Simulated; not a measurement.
# CaSe: under pressure, part 2 of 2

This session takes CaSe and sets out to find the equilibrium cell, tighten the relaxation for response calculations and put it under pressure.

DFT LDA, scalar-relativistic, plane waves, PAW. The steps go on from the part before.

## 4. A stricter relaxation

The COD entry's cell or inner coordinates are ideal or old and differ from later refinements, so a difference from it is no clean test against experiment.

Response functions are second derivatives at a minimum, so forces and stress are first brought close to zero on the mesh and occupations that the response runs use.

File input.yaml:

```yaml
crystal:
  lattice:
    - [0.0, 2.8956489099, 2.8956489099]
    - [2.8956489099, 0.0, 2.8956489099]
    - [2.8956489099, 2.8956489099, 0.0]
  atoms:
    - { symbol: Ca, position: [0.0, 0.0, 0.0] }
    - { symbol: Se, position: [0.5, 0.5, 0.5] }
basis:
  ecutwfc: 420
kpoints:
  mp_grid: { grid: [8, 8, 8] }
hamiltonian:
  xc: lda
scf:
  occupations: { method: fixed }
output:
  forces: true
  stress: true
  eigenvalues: true
relax:
  adjacent_minimum: "off"
  f_tol: 0.001
  max_steps: 60
  cell: { stress_tol: 0.01 }
```

Launch:

```bash
dft run input.yaml --threads 1 --pin off --max-ram 1228MiB --backend cpu --events-out ev --progress --plain --runs-dir out
```

Output (excerpt; [...] marks lines left out):

```text
Warning: RAYON_NUM_THREADS=1 ignored (pool sized by the plan → 1); use --threads N
[...]
Pseudopotentials: kind: paw
Pseudopotential: Ca, paw, valence charge 10, recommended cutoff 420 eV (normal), Ca.paw
Pseudopotential: Se, paw, valence charge 16, recommended cutoff 420 eV (normal), Se.paw
Functional definition: SPW92
[...]
Crystal: 2 atoms, lattice volume = 48.559 Å³
Basis set: ecut = 420 eV, 941 PW (Γ)
Bands: 17, of which v1, the nominal top of the filled ones, is band 13 counted from 1 (12 counted from 0)
Symmetry: 48 space group operations
Space group: Fm-3m (ITA 225), of the structure as read, at distance tolerance 3.6e-5 Å
k-points: 29 of 512
[...]
SCF iter   1: F=—  HF=-7160.093317 eV  |F-HF|=—  |Δ(HF+E_count)|=         —  Δρ=4.88e-3  dr2=5.57e-3  ethr=1.77e-3  ⟨swp⟩=4.2  Hψ=2370  notcnv=0  defer=18
[...]
  atom   1  Ca    -0.00000000    -0.00000000     0.00000000
  atom   2  Se    -0.00000000    -0.00000000     0.00000000
[...]
--- Stress (GPa, compression-positive) ---
       -0.006785      -0.000000      -0.000000
       -0.000000      -0.006785      -0.000000
       -0.000000       0.000000      -0.006785
  P = ⅓ Tr σ = -0.0068 GPa (-0.068 kbar)
--- Band table (eV; the first three rows and the last of 29) ---
  k-point 0: bands = ["-38.5816", "-38.5816", "-38.5751", "-38.5751", "-38.5751", "-31.6254", "-12.8732", "-12.8732", "-12.8732", "-4.5289", "7.5671", "7.5671", "7.5671", "11.0083", "11.0904", "11.0904", "11.0904"]
[...]
--- Relaxed structure (1 steps of the walk, 1 accepted, 1 SCFs on fresh bases) ---
  F+E_penalty+E_count = -7160.09185451 eV   max|allowed force component| = 4.437e-31 eV/Å   (the final SCF, on the basis selected at the relaxed cell)
  cell:  # Å, volume = 48.5588 Å³
    - [0.0, 2.8956489099, 2.8956489099]
    - [2.8956489099, 0.0, 2.8956489099]
    - [2.8956489099, 2.8956489099, 0.0]
  atoms:
    - { symbol: Ca, position: [0.0, 0.0, 0.0] }
    - { symbol: Se, position: [0.5, 0.5, 0.5] }
```

It took 5.8 s on 1 thread of an Arm CPU, shared host; peak memory 0.3 GiB.

Relaxation path:

```csv
step,energy from step 1 (eV/cell),largest force component (eV/Å),pressure (GPa),volume (Å³)
1,0.0000,0.0000,-0.01,48.56
2,0.0000,0.0000,-0.01,48.56
```

Step 1 is the start. Step 2 repeats the geometry before it on a plane-wave basis chosen anew for that cell, so its energy need not be comparable with the rows above.

Lengths and angles in the start's conventional setting:

|  | before | after | change |
| --- | --- | --- | --- |
| a (Å) | 5.791 | 5.791 | 0.0 % |
| b (Å) | 5.791 | 5.791 | 0.0 % |
| c (Å) | 5.791 | 5.791 | 0.0 % |
| volume (Å³/atom) | 24.28 | 24.28 | 0.0 % |
| shortest distance (Å) | 2.896 | 2.896 | 0.0 % |
| space group (0.01 Å) | Fm-3m | Fm-3m | same |

Forces and stress were held to the start's 48 operations: a distortion of lower symmetry was not tested.

## 5. Changed: accuracy high, ecutwfc left out

input.yaml: that of step 4 with these lines changed.

```diff
@@ -8,4 +8,2 @@
     - { symbol: Se, position: [0.5, 0.5, 0.5] }
-basis:
-  ecutwfc: 420
 kpoints:
@@ -18,8 +16,4 @@
   forces: true
+  eigenvalues: true
   stress: true
-  eigenvalues: true
-relax:
-  adjacent_minimum: "off"
-  f_tol: 0.001
-  max_steps: 60
-  cell: { stress_tol: 0.01 }
+accuracy: high
```

Launch:

```bash
dft run input.yaml --threads 1 --pin off --max-ram 1228MiB --backend cpu --events-out ev --progress --plain --runs-dir out
```

Output (excerpt; [...] marks lines left out):

```text
Warning: RAYON_NUM_THREADS=1 ignored (pool sized by the plan → 1); use --threads N
[...]
[... 4 set-up lines as earlier in the session ...]
[...]
Crystal: 2 atoms, lattice volume = 48.559 Å³
Basis set: ecut = 420 eV, 941 PW (Γ)
Bands: 17, of which v1, the nominal top of the filled ones, is band 13 counted from 1 (12 counted from 0)
[... 2 set-up lines as earlier in the session ...]
k-points: 29 of 512
[...]
SCF iter   1: F=—  HF=-7160.093334 eV  |F-HF|=—  |Δ(HF+E_count)|=         —  Δρ=4.87e-3  dr2=5.57e-3  ethr=1.77e-3  ⟨swp⟩=4.2  Hψ=2370  notcnv=0  defer=20
[...]
SCF iter   8: F=-7160.091855 eV  HF=-7160.091855 eV  |F-HF|=1.82e-12  |Δ(HF+E_count)|=  3.46e-11  Δρ=3.81e-8  dr2=3.52e-13  ethr=1.00e-12  ⟨swp⟩=5.5  Hψ=1891  notcnv=0
[...]
SCF converged after 8 iterations
Free energy (F): -7160.091855 eV
[...]
E sigma→0 (E₀):  -7160.091855 eV
Fermi energy:    7.567050 eV
[...]
--- Forces (eV/Å), atoms counted from 1 ---
  atom   1  Ca    -0.00000000     0.00000000     0.00000000
  atom   2  Se     0.00000000    -0.00000000    -0.00000000
[...]
--- Stress (GPa, compression-positive) ---
       -0.006785       0.000000      -0.000000
       -0.000000      -0.006785      -0.000000
       -0.000000      -0.000000      -0.006785
  P = ⅓ Tr σ = -0.0068 GPa (-0.068 kbar)
--- Band table (eV; the first three rows and the last of 29) ---
  k-point 0: bands = ["-38.5816", "-38.5816", "-38.5751", "-38.5751", "-38.5751", "-31.6254", "-12.8732", "-12.8732", "-12.8732", "-4.5289", "7.5671", "7.5671", "7.5671", "11.0083", "11.0904", "11.0904", "11.0904"]
[...]
```

It took 3 s on 1 thread of an Arm CPU, shared host; peak memory 0.29 GiB.

```csv
run,ending,energy change,pressure (GPa),gap (eV),force (eV/Å),cycles,time
step 4,converged,0,0.0,1.72,0.00,12,5.8 s
variant,converged,0.0 meV/atom,0.0,1.72,0.00,8,3 s
```

The changed keys (accuracy and ecutwfc) make no visible difference here (energy 0.0 meV/atom).

## 6. Relaxing at 1 GPa

At a set pressure the run lowers the enthalpy E + PV, so the energy alone may rise along the way.

input.yaml: that of step 4 with these lines changed.

```diff
@@ -24,2 +24,2 @@
   max_steps: 60
-  cell: { stress_tol: 0.01 }
+  cell: { stress_tol: 0.02, p_target: 1.0 }
```

Launch:

```bash
dft run input.yaml --threads 1 --pin off --max-ram 1228MiB --backend cpu --events-out ev --progress --plain --runs-dir out
```

Output (excerpt; [...] marks lines left out):

```text
Warning: RAYON_NUM_THREADS=1 ignored (pool sized by the plan → 1); use --threads N
[...]
[... 4 set-up lines as earlier in the session ...]
[...]
Crystal: 2 atoms, lattice volume = 48.559 Å³
Basis set: ecut = 420 eV, 941 PW (Γ)
Bands: 17, of which v1, the nominal top of the filled ones, is band 13 counted from 1 (12 counted from 0)
[... 2 set-up lines as earlier in the session ...]
k-points: 29 of 512
[...]
SCF iter   1: F=—  HF=-7160.093317 eV  |F-HF|=—  |Δ(HF+E_count)|=         —  Δρ=4.88e-3  dr2=5.57e-3  ethr=1.77e-3  ⟨swp⟩=4.2  Hψ=2370  notcnv=0  defer=18
[...]
        0.983377      -0.000000      -0.000000
       -0.000000       0.983377       0.000000
       -0.000000      -0.000000       0.983377
  P = ⅓ Tr σ = 0.9834 GPa (9.834 kbar)
--- Band table (eV; the first three rows and the last of 29) ---
  k-point 0: bands = ["-38.3918", "-38.3918", "-38.3850", "-38.3850", "-38.3850", "-31.3722", "-12.6233", "-12.6233", "-12.6233", "-4.3841", "7.7755", "7.7755", "7.7755", "11.2861", "11.2861", "11.2861", "11.3150"]
[...]
--- Relaxed structure (3 steps of the walk, 3 accepted, 1 SCFs on fresh bases) ---
  F+E_penalty+E_count = -7160.08943962 eV   max|allowed force component| = 8.546e-31 eV/Å   (the final SCF, on the basis selected at the relaxed cell)
  cell:  # Å, volume = 47.7545 Å³
    - [4.267374077550056e-34, 2.8795728360541752, 2.8795728360541752]
    - [2.8795728360541752, -2.1018409635694303e-34, 2.8795728360541752]
    - [2.8795728360541752, 2.8795728360541752, -7.1335208460538254e-34]
  atoms:
    - { symbol: Ca, position: [-1.4722524420702538e-36, 7.794277634482979e-37, 3.897138817246647e-36] }
    - { symbol: Se, position: [0.5, 0.5, 0.5] }
```

Run time: 10 s. Hardware: 1 thread of an Arm CPU, shared host; peak memory 0.3 GiB.

Relaxation path:

| step | energy from step 1 (eV/cell) | largest force component (eV/Å) | pressure (GPa) | volume (Å³) |
| --- | --- | --- | --- | --- |
| 1 | 0.0000 | 0.0000 | -0.01 | 48.56 |
| 2 | 0.0063 | 0.0000 | 1.63 | 47.26 |
| 3 | 0.0023 | 0.0000 | 0.98 | 47.75 |
| 4 | 0.0024 | 0.0000 | 0.98 | 47.75 |

Step 1 is the start. Step 4 repeats the geometry before it on a plane-wave basis chosen anew for that cell, so its energy need not be comparable with the rows above.

Lengths and angles in the start's conventional setting:

«Before» is this run's own start.

|  | before | after | change |
| --- | --- | --- | --- |
| a (Å) | 5.791 | 5.759 | -0.6 % |
| b (Å) | 5.791 | 5.759 | -0.6 % |
| c (Å) | 5.791 | 5.759 | -0.6 % |
| volume (Å³/atom) | 24.28 | 23.88 | -1.7 % |
| shortest distance (Å) | 2.896 | 2.880 | -0.6 % |
| space group (0.01 Å) | Fm-3m | Fm-3m | same |

Forces and stress were held to the start's 48 operations: a distortion of lower symmetry was not tested.

## 7. Phonons at Γ at 1 GPa

File input.yaml:

```yaml
crystal:
  lattice:
    - [0.0, 2.8795728361, 2.8795728361]
    - [2.8795728361, 0.0, 2.8795728361]
    - [2.8795728361, 2.8795728361, 0.0]
  atoms:
    - { symbol: Ca, position: [0.0, 0.0, 0.0] }
    - { symbol: Se, position: [0.5, 0.5, 0.5] }
basis:
  ecutwfc: 420
kpoints:
  mp_grid: { grid: [8, 8, 8] }
hamiltonian:
  xc: lda
scf:
  occupations: { method: fixed }
output:
  eigenvalues: true
phonons:
  method: dfpt
  dielectric: true
  rigid_motions: translations
  eigenvectors: true
```

Launch:

```bash
dft run input.yaml --threads 1 --pin off --max-ram 1228MiB --backend cpu --events-out ev --progress --plain --runs-dir out
```

Output:

```text
Warning: RAYON_NUM_THREADS=1 ignored (pool sized by the plan → 1); use --threads N
[... 7 set-up lines as earlier in the session ...]
Crystal: 2 atoms, lattice volume = 47.754 Å³
Basis set: ecut = 420 eV, 941 PW (Γ), exchange–correlation on 60×60×60 points (8 copies of the dense FFT grid, shifted against one another)
Bands: 17, of which v1, the nominal top of the filled ones, is band 13 counted from 1 (12 counted from 0)
[... 1 set-up line as earlier in the session ...]
k-points: 59 of 512 (irreducible under 8 space group operations, time reversal used)
[... 10 set-up lines as earlier in the session ...]
SCF iter   1: F=—  HF=-7160.090714 eV  |F-HF|=—  |Δ(HF+E_count)|=         —  Δρ=4.91e-3  dr2=5.48e-3  ethr=1.77e-3  ⟨swp⟩=4.1  Hψ=4839  notcnv=0  defer=40
preconditioner: auto → none  [insulator: Δε(μ)=1.658 eV  Ē_g=9.127 eV  n_scr=14 (ndim 8)  ℏωp=15.2 eV  f_vac=0.000  ε∞_Penn≈3.8]
SCF iter   2: F=—  HF=-7160.089567 eV  |F-HF|=—  |Δ(HF+E_count)|=   1.15e-3  Δρ=2.32e-3  dr2=1.21e-3  ethr=2.11e-5  ⟨swp⟩=2.9  Hψ=2032  notcnv=0  defer=111
SCF iter   3: F=—  HF=-7160.089528 eV  |F-HF|=—  |Δ(HF+E_count)|=   3.97e-5  Δρ=6.72e-4  dr2=2.35e-4  ethr=4.64e-6  ⟨swp⟩=2.3  Hψ=1326  notcnv=0  defer=112
SCF iter   4: F=—  HF=-7160.089442 eV  |F-HF|=—  |Δ(HF+E_count)|=   8.56e-5  Δρ=1.29e-4  dr2=3.26e-6  ethr=9.04e-7  ⟨swp⟩=2.5  Hψ=1548  notcnv=0  defer=112
SCF iter   5: F=—  HF=-7160.089438 eV  |F-HF|=—  |Δ(HF+E_count)|=   3.66e-6  Δρ=1.58e-5  dr2=5.93e-8  ethr=1.25e-8  ⟨swp⟩=2.0  Hψ=1764  notcnv=0  defer=1
SCF iter   6: F=—  HF=-7160.089440 eV  |F-HF|=—  |Δ(HF+E_count)|=   1.85e-6  Δρ=4.12e-6  dr2=5.07e-9  ethr=2.28e-10  ⟨swp⟩=3.0  Hψ=1604  notcnv=0
SCF iter   7: F=-7160.089440 eV  HF=-7160.089440 eV  |F-HF|=9.09e-12  |Δ(HF+E_count)|=  9.13e-10  Δρ=6.40e-7  dr2=8.14e-11  ethr=1.00e-12  ⟨swp⟩=5.6  Hψ=6181  notcnv=0
SCF 1 converged in 7 iterations: F = -7160.089440 eV  dr2 = 8.14e-11
DFPT response loops at Γ: preconditioner auto → none (the input reference at scf.mixing.eps_inf says where Resta's filter doesn't serve); β = 0.50; Broyden in place of MSR1
── the response to a field inside a basis, on 8×8×8 k-points: an SCF that follows is theirs, and a resumed run solves both again ──
Bands: 14, of which v1, the nominal top of the filled ones, is band 13 counted from 1 (12 counted from 0)
k-points: 60 of 512 (irreducible under 12 space group operations)
[... 2 set-up lines as earlier in the session ...]
Eigensolver: Dense (60 Hₖ)
SCF iter   1: F=—  HF=-7160.086915 eV  |F-HF|=—  |Δ(HF+E_count)|=         —  Δρ=8.36e-5  dr2=7.94e-7  ethr=1.00e-1
preconditioner: auto → none  [insulator: Δε(μ)=1.894 eV  Ē_g=7.745 eV  n_scr=14 (ndim 8)  ℏωp=15.2 eV  f_vac=0.000  ε∞_Penn≈4.9]
SCF iter   2: F=—  HF=-7160.086914 eV  |F-HF|=—  |Δ(HF+E_count)|=   4.17e-7  Δρ=4.44e-5  dr2=3.14e-7  ethr=3.05e-9
SCF iter   3: F=-7160.086914 eV  HF=-7160.086914 eV  |F-HF|=2.41e-8  |Δ(HF+E_count)|=   1.75e-7  Δρ=1.63e-5  dr2=6.87e-8  ethr=1.21e-9
SCF 1 converged in 3 iterations: F = -7160.086914 eV  dr2 = 6.87e-8
DFPT response loops at Γ: mixed as the last ones told, above
SCF converged after 7 iterations
Free energy (F): -7160.089440 eV
Harris-Foulkes:  -7160.089440 eV  (|F-HF|=9.09e-12)
Internal energy: -7160.089440 eV  (E = F + TS)
E sigma→0 (E₀):  -7160.089440 eV
Fermi energy:    7.775537 eV
--- Per-component energies (eV) ---
  E_band       = -494.300884
  E_kinetic    = 400.690542
  E_local      = -3110.471489  (includes V_loc(G=0)·N_el)
  E_nonlocal   = -523.304484
  E_hartree    = 1430.766358
  E_xc         = -241.343540
  E_vxc        = -271.805412  (∫ρ·V_xc dr)
  E_paw        = -2642.463616  (= ΣΔE_a)
  E_vpaw       = 149.057827  (= ΣTr[D̂ρ^β])
  E_aug_tail   = -0.000613  (compensation charges beyond the density's cutoff)
  E_ewald      = -2476.463126
  E_core_change = 2.500528  (= ΣΔE_core)
  E_smearing   = -0.000000  (= −TS)
  E_closure    = 0.000000  (closes the sum)
  Σ components = -7160.089440   (vs F -7160.089440, Δ=0.00e0)
--- Band table (eV; the first three rows and the last of 59) ---
  k-point 0: bands = ["-38.3918", "-38.3918", "-38.3850", "-38.3850", "-38.3850", "-31.3722", "-12.6233", "-12.6233", "-12.6233", "-4.3841", "7.7755", "7.7755", "7.7755", "11.2861", "11.2861", "11.2861", "11.3150"]
  k-point 1: bands = ["-38.3918", "-38.3918", "-38.3850", "-38.3850", "-38.3850", "-31.3705", "-12.6502", "-12.6248", "-12.6248", "-4.2694", "6.9178", "7.4828", "7.4828", "11.2785", "11.5240", "11.5240", "12.2888"]
  k-point 2: bands = ["-38.3918", "-38.3918", "-38.3850", "-38.3849", "-38.3849", "-31.3665", "-12.7136", "-12.6285", "-12.6285", "-3.9777", "5.5487", "6.9407", "6.9407", "11.3894", "12.0995", "12.0995", "13.5859"]
  k-point 58: bands = ["-38.3921", "-38.3918", "-38.3849", "-38.3849", "-38.3847", "-31.3567", "-12.7095", "-12.7095", "-12.6837", "-3.5918", "5.5843", "5.5843", "5.8843", "12.0946", "12.0946", "13.1027", "13.6870"]
--- Phonons (Γ-DFPT): 2 representative perturbations + reference, on 59 of 512 k-points (Σ response iterations 6) ---
  k mesh reduced under 8 symmetry operations, with k and −k counted as one. Each operation leaves every solved perturbation unchanged. A smaller set is not considered because the run solves the response to a homogeneous field
  ASR residual: 2.842e-4 → 0.000e0 eV/Å²; symmetrization residual: 2.638e-7 eV/Å²
  ASR residual per site (eV/Å²): 6.68e-5 2.84e-4
  Γ frequencies (cm⁻¹): 0.00 0.00 0.00 198.19 198.19 198.19
  ε∞ (high-frequency dielectric tensor):
        6.078978    -0.000000     0.000000
       -0.000000     6.078978    -0.000000
        0.000000    -0.000000     6.078978
  ε⁰ (static dielectric tensor: ions relaxed, cell fixed):
       11.507922    -0.000000     0.000000
       -0.000000    11.507922     0.000000
        0.000000     0.000000    11.507922
  ε⁰ − ε∞ (ionic part):
        5.428944    -0.000000     0.000000
       -0.000000     5.428944     0.000000
        0.000000     0.000000     5.428944
  softest optical mode at Γ: 198.19 cm⁻¹; the repairs (sum rule, projections) moved no ω² at Γ by more than (0.99 cm⁻¹)²
  Born effective charges Z* (e; rows j = field, columns β = displacement):
    site 0:
         2.34560   -0.00000   -0.00000
         0.00000    2.34560    0.00000
         0.00000   -0.00000    2.34560
    site 1:
        -2.34560    0.00000    0.00000
        -0.00000   -2.34560   -0.00000
        -0.00000    0.00000   -2.34560
  Z* charge neutrality: 4.593e-4 e pre-enforcement
  solved inside a basis spanned on kpoints, on 8×8×8 k-points, its susceptibility summed on 12×12×12: ε∞ is read to err by 1.5e-2, Z* by 1.7e-2 e (field_mesh: kpoints solves on kpoints); Z* is corrected for what the basis lacks
  optical modes at Γ without the LO–TO term, one row a degenerate level:
      ω (cm⁻¹)  modes    IR ((D/Å)²/amu)
        198.19      3            14.3233
  optical modes at Γ + LO–TO along q̂ = [1.0000, 0.0000, 0.0000]:
      ω (cm⁻¹)  modes    IR ((D/Å)²/amu)
        198.19      2             9.5489
        272.68      1             4.7744
  optical modes at Γ + LO–TO along q̂ = [0.0000, 1.0000, 0.0000]:
      ω (cm⁻¹)  modes    IR ((D/Å)²/amu)
        198.19      2             9.5489
        272.68      1             4.7744
  optical modes at Γ + LO–TO along q̂ = [0.0000, 0.0000, 1.0000]:
      ω (cm⁻¹)  modes    IR ((D/Å)²/amu)
        198.19      2             9.5489
        272.68      1             4.7744
```

It took 89 s on 1 thread of an Arm CPU, shared host; peak memory 0.5 GiB.

The optical modes at Γ, the three translations left out and without the macroscopic field of LO modes (i: imaginary):

```csv
cm⁻¹,THz,modes,IR intensity ((D/Å)²/amu)
198,5.94,3,14.32
```

Born effective charges (e), diagonal parts, one row a distinct site:

```csv
atom,Z*xx,Z*yy,Z*zz,mean
Ca1,2.35,2.35,2.35,2.35
Se2,-2.35,-2.35,-2.35,-2.35
```

Each polar mode adds Δε = (4.92064×10⁷/V)·S/ν² along x (S its oscillator strength in e²/amu, ν in cm⁻¹, V = 47.75 Å³):

```csv
ν (cm⁻¹),S_xx,Δε
198.2,0.2069,5.43
```

The sum is 5.43; with ε∞,xx = 6.08 that makes 11.51, and the run's static tensor has 11.51.

For a wave vector along x the longitudinal modes lie at 273 cm⁻¹. The Lyddane–Sachs–Teller product Π(ν_LO/ν_TO)² = 1.89 matches ε0/ε∞ = 1.89.

## 8. Pressure by pressure

– marks what wasn't computed in this session; modes, where two pressures or more have them, stand by rank, without the LO field. With fixed occupations a gap that closes under pressure can go unseen.

|  | 0 GPa | 1 GPa |
| --- | --- | --- |
| volume (Å³/atom) | 24.28 | 23.88 |
| gap on the mesh (eV) | 1.72 | 1.67 |
| ε∞, mean | – | 6.08 |
| ε0, mean | – | 11.5 |

## 9. Summary of results

What follows sums up all 2 parts. Changes of volume or cell count from the first structure of part 1.

```
                                                               quantity                                                                      value
                                            relaxed cell (conventional)  a = 5.791 Å, b = 5.791 Å, c = 5.791 Å, α = 90.00°, β = 90.00°, γ = 90.00°
                                                   space group (0.01 Å)                                                            Fm-3m (No. 225)
                                                                 volume                                                              24.28 Å³/atom
formation energy (elements from runs with the same settings, not shown)                                                              -2.11 eV/atom
                     optical modes at Γ (without the LO field) at 1 GPa                                                                   198 cm⁻¹
                                          ε∞, principal values at 1 GPa                                                                       6.08
                                                        volume at 1 GPa                                                      0.983 of that at rest
      step 5, run with accuracy high, ecutwfc left out (against step 4)                                                               0.0 meV/atom
```

In words: Relaxation lowered the volume by 6.0 %. LDA usually gives cells that are too small. Measured lattice constant a of CaSe: 5.924 Å (a printed reference work, textbook). This calculation gives 5.791 Å (-2.2 %). That is the cell relaxed with LDA, without thermal expansion or zero-point motion. All optical modes at Γ at 1 GPa are real, so no distortion that keeps the cell lowers the energy to second order; that says nothing of other wave vectors. At 1 GPa the volume is 1.7 % smaller. The gap on the mesh goes from 1.72 to 1.67 eV.
